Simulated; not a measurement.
# Be: a relaxation

Aim: relax this structure of elemental Be; it need not be the element's stable one.

Computed with an electronic-structure code (DFT PBE+D3(BJ), scalar-relativistic, plane waves, PAW, unless a step's input says otherwise).

## (1) Starting point

Symmetry: P6_3/mmc, No. 194, hexagonal system. The conventional cell has a = 2.265 Å, b = 2.265 Å, c = 3.574 Å, α = 90.00°, β = 90.00°, γ = 120.00°. Around Be (site symmetry -6m2) lie 12 Be at 2.21 to 2.26 Å.

Structure file:

```xyz
2
Lattice="2.2648 0.0000 0.0000 -1.1324 1.9614 0.0000 0.0000 0.0000 3.5741" Properties=species:S:1:pos:R:3 pbc="T T T"
Be    0.0000    1.3076    2.6806
Be    1.1324    0.6538    0.8935
```

Source of the structure: the Materials Project (structure only). Such an entry need not be the stable form.

(A quick probe on a coarse mesh, which set the mesh and smearing, is not shown.)

## (3) Full relaxation

input.yaml

```yaml
crystal:
  lattice:
    - [2.2647826536, 0.0, 0.0]
    - [-1.1323913268, 1.9613593121, 0.0]
    - [0.0, 0.0, 3.57410246]
  atoms:
    - { symbol: Be, position: [0.33333333, 0.66666667, 0.75] }
    - { symbol: Be, position: [0.66666667, 0.33333333, 0.25] }
basis:
  ecutwfc: 420
kpoints:
  mp_grid: { grid: [21, 21, 12] }
hamiltonian:
  xc: pbe
  dispersion: d3bj
scf:
  occupations: { method: gaussian, width: 0.1 }
output:
  forces: true
  stress: true
  eigenvalues: true
relax:
  adjacent_minimum: "off"
  f_tol: 0.005
  max_steps: 80
  cell: { stress_tol: 0.05 }
```

Before running it: what results should come out? Wanted: relaxed cell; volume; energy, smearing taken to zero; gap on the mesh; remaining pressure.

**Answer**, as computed:

```
                      quantity                                                                       value
                  relaxed cell  a = 2.214 Å, b = 2.214 Å, c = 3.500 Å, α = 90.00°, β = 90.00°, γ = 120.00°
          space group (0.01 Å)                                                          P6_3/mmc (No. 194)
                        volume                                                                7.43 Å³/atom
energy, smearing taken to zero                                                            -93.1286 eV/atom
               gap on the mesh                                                                none (metal)
            remaining pressure                                                                   -0.02 GPa
```

In words: Relaxation lowered the volume by 6.4 %. Measured lattice constant a of Be: 2.29 Å (a printed reference work (textbook)). This calculation gives 2.214 Å (-3.3 %). Measured lattice constant c of Be: 3.58 Å (a printed reference work (textbook)). This calculation gives 3.500 Å (-2.2 %). That is the cell relaxed with PBE+D3(BJ), without thermal expansion or zero-point motion. The mesh shows no gap. The total energy depends on the PAW files; only differences on the same files carry meaning.

**Sources of the measured values.**

A printed reference work (textbook) reports, for a bulk crystal of Be: lattice constant a 2.29 Å; lattice constant c 3.58 Å.

Wall time of the runs with 2 atoms in the input: PBE+D3(BJ) single point, 0.32 s; PBE+D3(BJ) cell relaxation, 5.6 s. They ran on 2 threads (processor not recorded). Each time covers all that its run computed. The program was a development build.
